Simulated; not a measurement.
# Te on an As site in GaAs

Aim: make a Te on an As site in a supercell of 54 atoms of GaAs, relax it, in the charges +1, 0, and find its formation energy, moment and surroundings.

Program: an electronic-structure code. Level of theory: DFT LDA, scalar-relativistic, plane waves, PAW. These are calculated values, not measurements.

**What was measured.**

A printed reference work, textbook reports, for a bulk crystal of GaAs at 298 K: lattice constant a 5.65325 ± 0.00002 Å.

How close the calculation comes is told below.

## 1. The starting structure

The structure is cubic, space group F-43m (No. 216). Conventional cell: a = 5.750 Å, b = 5.750 Å, c = 5.750 Å, α = 90.00°, β = 90.00°, γ = 90.00°. Ga (site symmetry -43m) is surrounded by 4 As at 2.49 Å. Around As (site symmetry -43m) lie 4 Ga at 2.49 Å.

Structure file:

```
Ga As
1.0
     0.00000    2.87509    2.87509
     2.87509    0.00000    2.87509
     2.87509    2.87509    0.00000
Ga As
1 1
Direct
  0.00000 0.00000 0.00000
  0.75000 0.75000 0.75000
```

Source of the structure: the Materials Project (structure only).

## 2. Quick check of gap, pressure and forces

Contents of input.yaml:

```yaml
crystal:
  lattice:
    - [0.0, 2.87509105, 2.87509105]
    - [2.87509105, 0.0, 2.87509105]
    - [2.87509105, 2.87509105, 0.0]
  atoms:
    - { symbol: Ga, position: [0.0, 0.0, 0.0] }
    - { symbol: As, position: [0.75, 0.75, 0.75] }
basis:
  ecutwfc: 420
kpoints:
  mp_grid: { grid: [6, 6, 6] }
hamiltonian:
  xc: lda
scf:
  occupations: { method: gaussian, width: 0.1 }
output:
  forces: true
  stress: true
  eigenvalues: true
```

On the command line:

```bash
$ dft run input.yaml --threads 8 --pin off --max-ram 20480MiB --backend cpu --events-out ev --progress --plain --runs-dir out
```

Log (excerpt; [...] marks lines left out):

```text
Warning: RAYON_NUM_THREADS=8 ignored (pool sized by the plan → 8); use --threads N
[...]
Pseudopotentials: kind: paw
Pseudopotential: Ga, paw, valence charge 13, recommended cutoff 420 eV (normal), Ga.paw
Pseudopotential: As, paw, valence charge 15, recommended cutoff 420 eV (normal), As.paw
Functional definition: SPW92
[...]
Crystal: 2 atoms, lattice volume = 47.532 Å³
Basis set: ecut = 420 eV, 941 PW (Γ)
Bands: 18, of which v1, the nominal top of the filled ones, is band 14 counted from 1 (13 counted from 0)
Symmetry: 24 space group operations
Space group: F-43m (ITA 216), of the structure as read, at distance tolerance 3.6e-5 Å
k-points: 16 of 216 (time reversal used)
[...]
SCF converged after 6 iterations
Free energy (F): -8481.213051 eV
[...]
E sigma→0 (E₀):  -8481.212671 eV
Entropy (-TS):   -0.000761 eV (-0.381 meV/atom)
Fermi energy:    7.242201 eV
[...]
--- Forces (eV/Å), atoms counted from 1 ---
  atom   1  Ga    -0.00000000     0.00000000     0.00000000
  atom   2  As     0.00000000    -0.00000000    -0.00000000
[...]
--- Stress (GPa, compression-positive) ---
       -4.667359       0.000000       0.000000
       -0.000000      -4.667359       0.000000
       -0.000000       0.000000      -4.667359
  P = ⅓ Tr σ = -4.6674 GPa (-46.674 kbar)
--- Band table (eV; the first three rows and the last of 16) ---
  k-point 0: bands = ["-28.0251", "-28.0251", "-28.0251", "-28.0168", "-28.0168", "-7.6140", "-7.6140", "-7.6140", "-7.5477", "-7.5477", "-5.2243", "7.1205", "7.2090", "7.2090", "7.2090", "10.8719", "10.8719", "10.8719"]
[...]
```

It took 1.2 s on 8 threads of Intel Xeon at 2.50GHz (Skylake/Cascade Lake), shared host; peak memory 0.38 GiB.

Read-out: pressure -4.7 GPa, largest force 0.00 eV/Å, gap on this mesh none (metal). By this gap the next run takes a mesh of 12×12×12.

## 3. Full relaxation

input.yaml: that of step 2 with these lines changed.

```diff
@@ -11,3 +11,3 @@
 kpoints:
-  mp_grid: { grid: [6, 6, 6] }
+  mp_grid: { grid: [12, 12, 12] }
 hamiltonian:
@@ -20 +20,6 @@
   eigenvalues: true
+relax:
+  adjacent_minimum: "off"
+  f_tol: 0.005
+  max_steps: 80
+  cell: { stress_tol: 0.05 }
```

On the command line:

```bash
$ dft run input.yaml --threads 8 --pin off --max-ram 20480MiB --backend cpu --events-out ev --progress --plain --runs-dir out
```

Log:

```text
Warning: RAYON_NUM_THREADS=8 ignored (pool sized by the plan → 8); use --threads N
Engine: dft, x86_64-unknown-linux-gnu
[... 4 set-up lines as earlier in the session ...]
  exchange = slater_x
  correlation = pw_c
Crystal: 2 atoms, lattice volume = 47.532 Å³
Basis set: ecut = 420 eV, 941 PW (Γ)
Bands: 18, of which v1, the nominal top of the filled ones, is band 14 counted from 1 (13 counted from 0)
[... 2 set-up lines as earlier in the session ...]
k-points: 72 of 1728 (time reversal used)
Non-local potential: Ga, projectors of the file, l = 0: 2, l = 1: 2, l = 2: 3, l = 3: 1
Non-local potential: As, projectors of the file, l = 0: 2, l = 1: 2, l = 2: 3, l = 3: 1
PAW form: soft (Blöchl's): semilocal exchange-correlation on the pseudo side does not see the compensation charge
PAW frozen core: Ga, regenerated for the run's functional, and the local potential with it (the file was generated under x = pbe(κ = 0.804, μ = 0.2195149727645171), c = pbe(β = 0.06672455060314922))
PAW frozen core: As, regenerated for the run's functional, and the local potential with it (the file was generated under x = pbe(κ = 0.804, μ = 0.2195149727645171), c = pbe(β = 0.06672455060314922))
PAW one-centre angular grid: Ga, 590 points (default); XC on 64 Gauss nodes
PAW one-centre angular grid: As, 590 points (default); XC on 64 Gauss nodes
Initial density: superposition of atomic densities (neutral atoms: chi_scale 0, normalization atom), corrected by the library's trained network
Initial wavefunctions: pseudopotential atomic-orbital guess
Functional: x = slater, c = lda
SCF iter   1: F=—  HF=-8481.243874 eV  |F-HF|=—  |Δ(HF+E_count)|=         —  Δρ=5.30e-3  dr2=9.72e-3  ethr=1.77e-3  ⟨swp⟩=5.3  Hψ=6030  notcnv=0
preconditioner: auto → none  [insulator: Δε(μ)=0.676 eV  Ē_g=15.226 eV  σ=0.100 eV  W_gap=0.77  n_scr=14 (ndim 8)  ℏωp=22.9 eV  f_vac=0.105  D(μ)=0.03/eV (n_scr^D=0)  ε∞_Penn≈3.3]
SCF iter   2: F=—  HF=-8481.240563 eV  |F-HF|=—  |Δ(HF+E_count)|=   3.31e-3  Δρ=2.58e-3  dr2=1.31e-3  ethr=3.47e-5  ⟨swp⟩=2.2  Hψ=2557  notcnv=0
SCF iter   3: F=—  HF=-8481.240445 eV  |F-HF|=—  |Δ(HF+E_count)|=   1.18e-4  Δρ=8.04e-4  dr2=2.37e-4  ethr=4.69e-6  ⟨swp⟩=2.0  Hψ=1930  notcnv=0
SCF iter   4: F=—  HF=-8481.240372 eV  |F-HF|=—  |Δ(HF+E_count)|=   7.32e-5  Δρ=2.70e-4  dr2=1.53e-5  ethr=8.46e-7  ⟨swp⟩=2.0  Hψ=1943  notcnv=0
SCF iter   5: F=—  HF=-8481.240371 eV  |F-HF|=—  |Δ(HF+E_count)|=   1.37e-6  Δρ=2.01e-5  dr2=1.04e-7  ethr=5.46e-8  ⟨swp⟩=2.0  Hψ=1798  notcnv=0
SCF iter   6: F=-8481.240371 eV  HF=-8481.240371 eV  |F-HF|=2.54e-8  |Δ(HF+E_count)|=   4.36e-9  Δρ=7.24e-6  dr2=1.32e-8  ethr=3.57e-10  ⟨swp⟩=5.0  Hψ=5827  notcnv=0
SCF 1 converged in 6 iterations: F = -8481.240371 eV  dr2 = 1.32e-8
relax step   1: F+E_penalty+E_count = -8481.24037065 eV  Δ(F+E_penalty+E_count) = +0.000e0 eV  max|allowed force component| = 9.252e-17 eV/Å  Δτ_max = 0.0000 Å  P = -4.782 GPa  Ω = 47.532 Å³  (6 SCF iters, dr2 threshold 1.00e-7 eV, accepted)
[... 13 lines left out ...]
relax step   2: F+E_penalty+E_count = -8481.29692325 eV  Δ(F+E_penalty+E_count) = -5.655e-2 eV  max|allowed force component| = 3.032e-17 eV/Å  Δτ_max = 0.0000 Å  P = -0.765 GPa  Ω = 44.449 Å³  energy of the carried Pulay correction = +5.232e-4 eV  (6 SCF iters, dr2 threshold 2.00e-7 eV, accepted)
[... 17 lines left out ...]
relax step   4: F+E_penalty+E_count = -8481.29813170 eV  Δ(F+E_penalty+E_count) = -1.650e-5 eV  max|allowed force component| = 2.902e-17 eV/Å  Δτ_max = 0.0000 Å  P = -0.003 GPa  Ω = 43.984 Å³  energy of the carried Pulay correction = +6.052e-4 eV  (3 SCF iters, dr2 threshold 4.14e-8 eV, accepted)
[... 10 lines left out ...]
relax step   5: F+E_penalty+E_count = -8481.29756328 eV  Δ(F+E_penalty+E_count) = +5.684e-4 eV  max|allowed force component| = 3.336e-17 eV/Å  Δτ_max = 0.0000 Å  P = -0.006 GPa  Ω = 43.984 Å³  stress off target by 5.66e-3 GPa  SCF on the basis re-selected at this cell (its energy is not comparable with the rows above)  (6 SCF iters)
[... 1 line left out ...]
SCF converged after 6 iterations
Free energy (F): -8481.297563 eV
Harris-Foulkes:  -8481.297563 eV  (|F-HF|=0.00e0)
Internal energy: -8481.297563 eV  (E = F + TS)
E sigma→0 (E₀):  -8481.297563 eV
Entropy (-TS):   -0.000000 eV (-0.000 meV/atom)
Fermi energy:    8.491611 eV
--- Per-component energies (eV) ---
  E_band       = -315.035910
  E_kinetic    = 220.937662
  E_local      = -3887.743076  (includes V_loc(G=0)·N_el)
  E_nonlocal   = -238.592239
  E_hartree    = 1958.217713
  E_xc         = -148.328585
  E_vxc        = -138.914597  (∫ρ·V_xc dr)
  E_paw        = -3666.630249  (= ΣΔE_a)
  E_vpaw       = -187.158934  (= ΣTr[D̂ρ^β])
  E_aug_tail   = -0.000107  (compensation charges beyond the density's cutoff)
  E_ewald      = -2722.962392
  E_core_change = 3.803710  (= ΣΔE_core)
  E_smearing   = -0.000000  (= −TS)
  E_closure    = -0.000000  (closes the sum)
  Σ components = -8481.297563   (vs F -8481.297563, Δ=0.00e0)
--- Forces (eV/Å), atoms counted from 1 ---
  atom   1  Ga    -0.00000000    -0.00000000     0.00000000
  atom   2  As     0.00000000     0.00000000    -0.00000000
  max |Σ_I F_I| component: 6.28e-17 eV/Å
--- Stress (GPa, compression-positive) ---
       -0.005658       0.000000       0.000000
        0.000000      -0.005658       0.000000
        0.000000       0.000000      -0.005658
  P = ⅓ Tr σ = -0.0057 GPa (-0.057 kbar)
--- Band table (eV; the first three rows and the last of 72) ---
  k-point 0: bands = ["-27.0886", "-27.0886", "-27.0886", "-27.0775", "-27.0775", "-6.7099", "-6.7099", "-6.7099", "-6.6250", "-6.6250", "-4.7399", "8.2379", "8.2379", "8.2379", "8.7242", "11.9334", "11.9334", "11.9334"]
  k-point 1: bands = ["-27.0886", "-27.0885", "-27.0885", "-27.0775", "-27.0775", "-6.7170", "-6.7081", "-6.7081", "-6.6252", "-6.6252", "-4.6549", "6.9846", "8.1186", "8.1186", "9.5834", "12.0872", "12.1085", "12.1085"]
  k-point 2: bands = ["-27.0885", "-27.0883", "-27.0883", "-27.0775", "-27.0775", "-6.7353", "-6.7034", "-6.7034", "-6.6253", "-6.6253", "-4.4074", "5.4494", "7.8399", "7.8399", "9.8334", "12.4977", "12.4977", "12.8979"]
  k-point 71: bands = ["-27.0883", "-27.0879", "-27.0866", "-27.0777", "-27.0768", "-6.8182", "-6.6758", "-6.6621", "-6.6368", "-6.6214", "-2.0660", "1.4370", "4.5555", "4.7462", "12.8914", "12.8993", "13.6262", "14.2068"]
--- Relaxed structure (4 steps of the walk, 4 accepted, 1 SCFs on fresh bases) ---
  F+E_penalty+E_count = -8481.29756328 eV   max|allowed force component| = 3.336e-17 eV/Å   (the final SCF, on the basis selected at the relaxed cell)
  cell:  # Å, volume = 43.9836 Å³
    - [1.1719355675659856e-33, 2.8016907855170685, 2.8016907855170685]
    - [2.8016907855170685, 8.458317574606678e-33, 2.8016907855170685]
    - [2.8016907855170685, 2.8016907855170685, 5.4520480751982814e-33]
  atoms:
    - { symbol: Ga, position: [6.642852330481878e-34, -6.419563176516101e-34, -7.31271979237921e-34] }
    - { symbol: As, position: [0.75, 0.75, 0.75] }
```

It took 13 s on 8 threads of Intel Xeon at 2.50GHz (Skylake/Cascade Lake), shared host; peak memory 0.51 GiB.

Relaxation path:

```csv
step,E - E(step 1) (eV/cell),largest force component (eV/Å),pressure (GPa),volume (Å³)
1,0.0000,0.0000,-4.78,47.53
2,-0.0566,0.0000,-0.77,44.45
3,-0.0577,0.0000,0.13,43.91
4,-0.0578,0.0000,0.00,43.98
5,-0.0572,0.0000,-0.01,43.98
```

Step 1 is the start. Step 5 repeats the geometry before it on a plane-wave basis chosen anew for that cell, so its energy need not be comparable with the rows above.

Lengths and angles in the start's conventional setting:

|  | before | after | change |
| --- | --- | --- | --- |
| a (Å) | 5.750 | 5.603 | -2.6 % |
| b (Å) | 5.750 | 5.603 | -2.6 % |
| c (Å) | 5.750 | 5.603 | -2.6 % |
| volume (Å³/atom) | 23.77 | 21.99 | -7.5 % |
| shortest distance (Å) | 2.490 | 2.426 | -2.6 % |
| space group (0.01 Å) | F-43m | F-43m | same |

Forces and stress were held to the start's 24 operations: a distortion of lower symmetry was not tested.

## 4. Changed: ecutwfc 700 eV, chi_scale 0.0

input.yaml: that of step 3 with these lines changed.

```diff
@@ -9,3 +9,3 @@
 basis:
-  ecutwfc: 420
+  ecutwfc: "700 eV"
 kpoints:
@@ -16,6 +16,7 @@
   occupations: { method: gaussian, width: 0.1 }
+  initial_density: { chi_scale: 0.0 }
 output:
   forces: true
+  eigenvalues: true
   stress: true
-  eigenvalues: true
 relax:
```

On the command line:

```bash
$ dft run input.yaml --threads 8 --pin off --max-ram 20480MiB --backend cpu --events-out ev --progress --plain --runs-dir out
```

Log (excerpt; [...] marks lines left out):

```text
Warning: RAYON_NUM_THREADS=8 ignored (pool sized by the plan → 8); use --threads N
[...]
[... 4 set-up lines as earlier in the session ...]
[...]
Crystal: 2 atoms, lattice volume = 47.532 Å³
Basis set: ecut = 700 eV, 1989 PW (Γ)
[...]
  F+E_penalty+E_count = -8481.29988184 eV   max|allowed force component| = 4.221e-17 eV/Å   (the final SCF, on the basis selected at the relaxed cell)
  cell:  # Å, volume = 43.9818 Å³
    - [7.6510195681447834e-34, 2.801652183062366, 2.801652183062366]
    - [2.801652183062366, 5.783247257336495e-33, 2.801652183062366]
    - [2.801652183062366, 2.801652183062366, 6.242626892177237e-33]
  atoms:
    - { symbol: Ga, position: [1.0654207092546761e-33, -9.20980537783064e-34, -9.323194401328883e-34] }
    - { symbol: As, position: [0.75, 0.75, 0.75] }
```

It took 27 s on 8 threads of Intel Xeon at 2.50GHz (Skylake/Cascade Lake), shared host; peak memory 0.61 GiB.

```
    run     ending  energy change  pressure (GPa)  gap (eV)  force (eV/Å)  cycles  time
 step 3  converged              0             0.0      0.49          0.00       -  13 s
variant  converged  -1.2 meV/atom             0.0      0.49          0.00       -  27 s
```

Changing the cutoff and start moves the energy by -1.2 meV/atom. More plane waves (700 against 420 eV) lower the energy, so the reference carries about that much basis error. Cost: 27 s against 13 s.

## 5. Relaxation repeated from the new cell

Contents of input.yaml:

```yaml
crystal:
  lattice:
    - [0.0, 2.8016907855, 2.8016907855]
    - [2.8016907855, 0.0, 2.8016907855]
    - [2.8016907855, 2.8016907855, 0.0]
  atoms:
    - { symbol: Ga, position: [0.0, 0.0, 0.0] }
    - { symbol: As, position: [0.75, 0.75, 0.75] }
basis:
  ecutwfc: 420
kpoints:
  mp_grid: { grid: [12, 12, 12] }
hamiltonian:
  xc: lda
scf:
  occupations: { method: gaussian, width: 0.02 }
output:
  forces: true
  stress: true
  eigenvalues: true
  write_density: true
  write_potential: true
  elf: true
  volumetric_format: npy
relax:
  adjacent_minimum: "off"
  f_tol: 0.005
  max_steps: 80
  cell: { stress_tol: 0.05 }
```

On the command line:

```bash
$ dft run input.yaml --threads 8 --pin off --max-ram 20480MiB --backend cpu --events-out ev --progress --plain --runs-dir out
```

Log (excerpt; [...] marks lines left out):

```text
Warning: RAYON_NUM_THREADS=8 ignored (pool sized by the plan → 8); use --threads N
[...]
[... 4 set-up lines as earlier in the session ...]
[...]
Crystal: 2 atoms, lattice volume = 43.984 Å³
Basis set: ecut = 420 eV, 869 PW (Γ)
[...]
--- Relaxed structure (1 steps of the walk, 1 accepted, 1 SCFs on fresh bases) ---
  F+E_penalty+E_count = -8481.29756326 eV   max|allowed force component| = 1.226e-16 eV/Å   (the final SCF, on the basis selected at the relaxed cell)
  cell:  # Å, volume = 43.9836 Å³
    - [0.0, 2.8016907855, 2.8016907855]
    - [2.8016907855, 0.0, 2.8016907855]
    - [2.8016907855, 2.8016907855, 0.0]
  atoms:
    - { symbol: Ga, position: [0.0, 0.0, 0.0] }
    - { symbol: As, position: [0.75, 0.75, 0.75] }
```

Wall time 4.8 s (8 threads of Intel Xeon at 2.50GHz (Skylake/Cascade Lake), shared host); peak memory 0.48 GiB.

The steps of the relaxation:

```csv
step,E - E(step 1) (eV/cell),largest force component (eV/Å),pressure (GPa),volume (Å³)
1,0.0000,0.0000,-0.01,43.98
2,0.0000,0.0000,-0.01,43.98
```

Step 1 is the start. Step 2 repeats the geometry before it on a plane-wave basis chosen anew for that cell, so its energy need not be comparable with the rows above.

Lengths and angles in the start's conventional setting:

|  | before | after | change |
| --- | --- | --- | --- |
| a (Å) | 5.603 | 5.603 | 0.0 % |
| b (Å) | 5.603 | 5.603 | 0.0 % |
| c (Å) | 5.603 | 5.603 | 0.0 % |
| volume (Å³/atom) | 21.99 | 21.99 | 0.0 % |
| shortest distance (Å) | 2.426 | 2.426 | 0.0 % |
| space group (0.01 Å) | F-43m | F-43m | same |

Forces and stress were held to the start's 24 operations: a distortion of lower symmetry was not tested.

Axes a, b and c in the maps are those of this run's conventional cell (a, b, c = 5.603, 5.603, 5.603 Å).

Density in a lattice plane of the grid's cell (edges 5.60 and 5.60 Å, at 0.000 of the third edge), which holds Ga.

Values in e/Å³, 12 rows by 12 columns:
```
 7.20  1.63  0.33  0.14  0.07  0.04  0.03  0.04  0.07  0.14  0.33  1.62
 0.44  0.33  0.22  0.15  0.10  0.07  0.05  0.07  0.10  0.15  0.22  0.33
 0.13  0.13  0.15  0.17  0.15  0.14  0.13  0.14  0.15  0.15  0.15  0.14
 0.05  0.07  0.10  0.15  0.22  0.33  0.44  0.33  0.22  0.15  0.10  0.07
 0.03  0.04  0.07  0.13  0.33  1.63  7.20  1.62  0.33  0.14  0.07  0.04
 0.02  0.03  0.05  0.13  0.44  7.20 52.22  7.20  0.44  0.13  0.05  0.03
 0.03  0.04  0.07  0.14  0.33  1.62  7.20  1.63  0.33  0.14  0.07  0.04
 0.05  0.07  0.10  0.15  0.22  0.33  0.44  0.33  0.22  0.15  0.10  0.07
 0.13  0.14  0.15  0.15  0.15  0.14  0.13  0.13  0.15  0.17  0.15  0.14
 0.44  0.33  0.22  0.15  0.10  0.07  0.05  0.07  0.10  0.15  0.22  0.33
 7.20  1.62  0.33  0.14  0.07  0.04  0.03  0.04  0.07  0.13  0.33  1.63
52.22  7.20  0.44  0.13  0.05  0.03  0.02  0.03  0.05  0.13  0.44  7.20
```
Columns run along the first of these edges and rows up along the second, over one cell in 12 and 12 even steps from the bottom left corner. Atoms in the plane (fractional): Ga at (0.00, 0.00), Ga at (0.50, 0.50).

ELF in the same plane.

Ten even steps from '0' (0.01) to '9' (0.52):
```
002456531000000013565420
224567753110001135776542
455689875321112357898655
556899987543234578999865
456799999765456799999765
234578999865556899987543
112357898655455689875321
001135776542224567753110
000013565420002456531000
000012454310901345421000
000013565420002456531000
001135776542224567753110
112357898655455689875321
234578999865556899987543
456799999765456799999765
556899987543234578999865
455689875321112357898655
224567753110001135776542
002456531000000013565420
901345421000000012454310
```
Columns run along the first of these edges and rows up along the second, over one cell in 24 and 20 even steps from the bottom left corner. Atoms in the plane (fractional): Ga at (0.00, 0.00), Ga at (0.50, 0.50).

Both are smooth fields of the valence electrons: close to the nuclei they are not physical.

The highest ELF values outside the cores: 0.76 on the As–Ga line, 1.0 Å from As.

## 6. The same system, input altered

input.yaml: that of step 5 with these lines changed.

```diff
@@ -16,14 +16,7 @@
   occupations: { method: gaussian, width: 0.02 }
+  convergence: { dr2_threshold: 0.0 }
+  max_iter: 80
 output:
   forces: true
+  eigenvalues: true
   stress: true
-  eigenvalues: true
-  write_density: true
-  write_potential: true
-  elf: true
-  volumetric_format: npy
-relax:
-  adjacent_minimum: "off"
-  f_tol: 0.005
-  max_steps: 80
-  cell: { stress_tol: 0.05 }
```

On the command line:

```bash
$ dft run input.yaml --threads 8 --pin off --max-ram 20480MiB --backend cpu --events-out ev --progress --plain --runs-dir out
```

Log:

```text
Error: invalid value for `scf.convergence.dr2_threshold`: must be finite and > 0; got 0 eV
```

Run time: 0.07 s. Hardware: 8 threads of Intel Xeon at 2.50GHz (Skylake/Cascade Lake), shared host; peak memory 0.037 GiB.

## 7. Diagnosis

The program refused the input before any cycle. Its message: «invalid value for `scf.convergence.dr2_threshold`: must be finite and > 0; got 0 eV»

Look at the input: scf.convergence.dr2_threshold is 0.0. A value lies outside the range that the key allows.

The cure: delete scf.convergence.dr2_threshold (the default then holds).

## 8. Band edges over the zone of the host

input.yaml: that of step 5 with these lines changed.

```diff
@@ -10,4 +10,6 @@
   ecutwfc: 420
+  xc_grid: 2
 kpoints:
   mp_grid: { grid: [12, 12, 12] }
+  band_path: { path: [VBM, CBM], npoints: 2 }
 hamiltonian:
@@ -20,10 +22 @@
   eigenvalues: true
-  write_density: true
-  write_potential: true
-  elf: true
-  volumetric_format: npy
-relax:
-  adjacent_minimum: "off"
-  f_tol: 0.005
-  max_steps: 80
-  cell: { stress_tol: 0.05 }
```

On the command line:

```bash
$ dft run input.yaml --threads 8 --pin off --max-ram 20480MiB --backend cpu --events-out ev --progress --plain --runs-dir out
```

Log (excerpt; [...] marks lines left out):

```text
Warning: RAYON_NUM_THREADS=8 ignored (pool sized by the plan → 8); use --threads N
[...]
[... 4 set-up lines as earlier in the session ...]
[...]
Crystal: 2 atoms, lattice volume = 43.984 Å³
[...]
  atom   2  As     0.00000000     0.00000000    -0.00000000
[...]
--- Stress (GPa, compression-positive) ---
       -0.005717       0.000000      -0.000000
        0.000000      -0.005717       0.000000
       -0.000000       0.000000      -0.005717
  P = ⅓ Tr σ = -0.0057 GPa (-0.057 kbar)
--- Band table (eV; the first three rows and the last of 72) ---
  k-point 0: bands = ["-27.0885", "-27.0885", "-27.0885", "-27.0775", "-27.0775", "-6.7097", "-6.7097", "-6.7097", "-6.6249", "-6.6249", "-4.7399", "8.2379", "8.2379", "8.2379", "8.7242", "11.9334", "11.9334", "11.9334"]
[...]
```

Wall time 4.6 s (8 threads of Intel Xeon at 2.50GHz (Skylake/Cascade Lake), shared host); peak memory 0.46 GiB.

The edges found: valence top at (0.000, 0.000, 0.000), conduction bottom at (0.000, 0.000, 0.000), gap 0.486 eV.

[end of part 1 of 3]
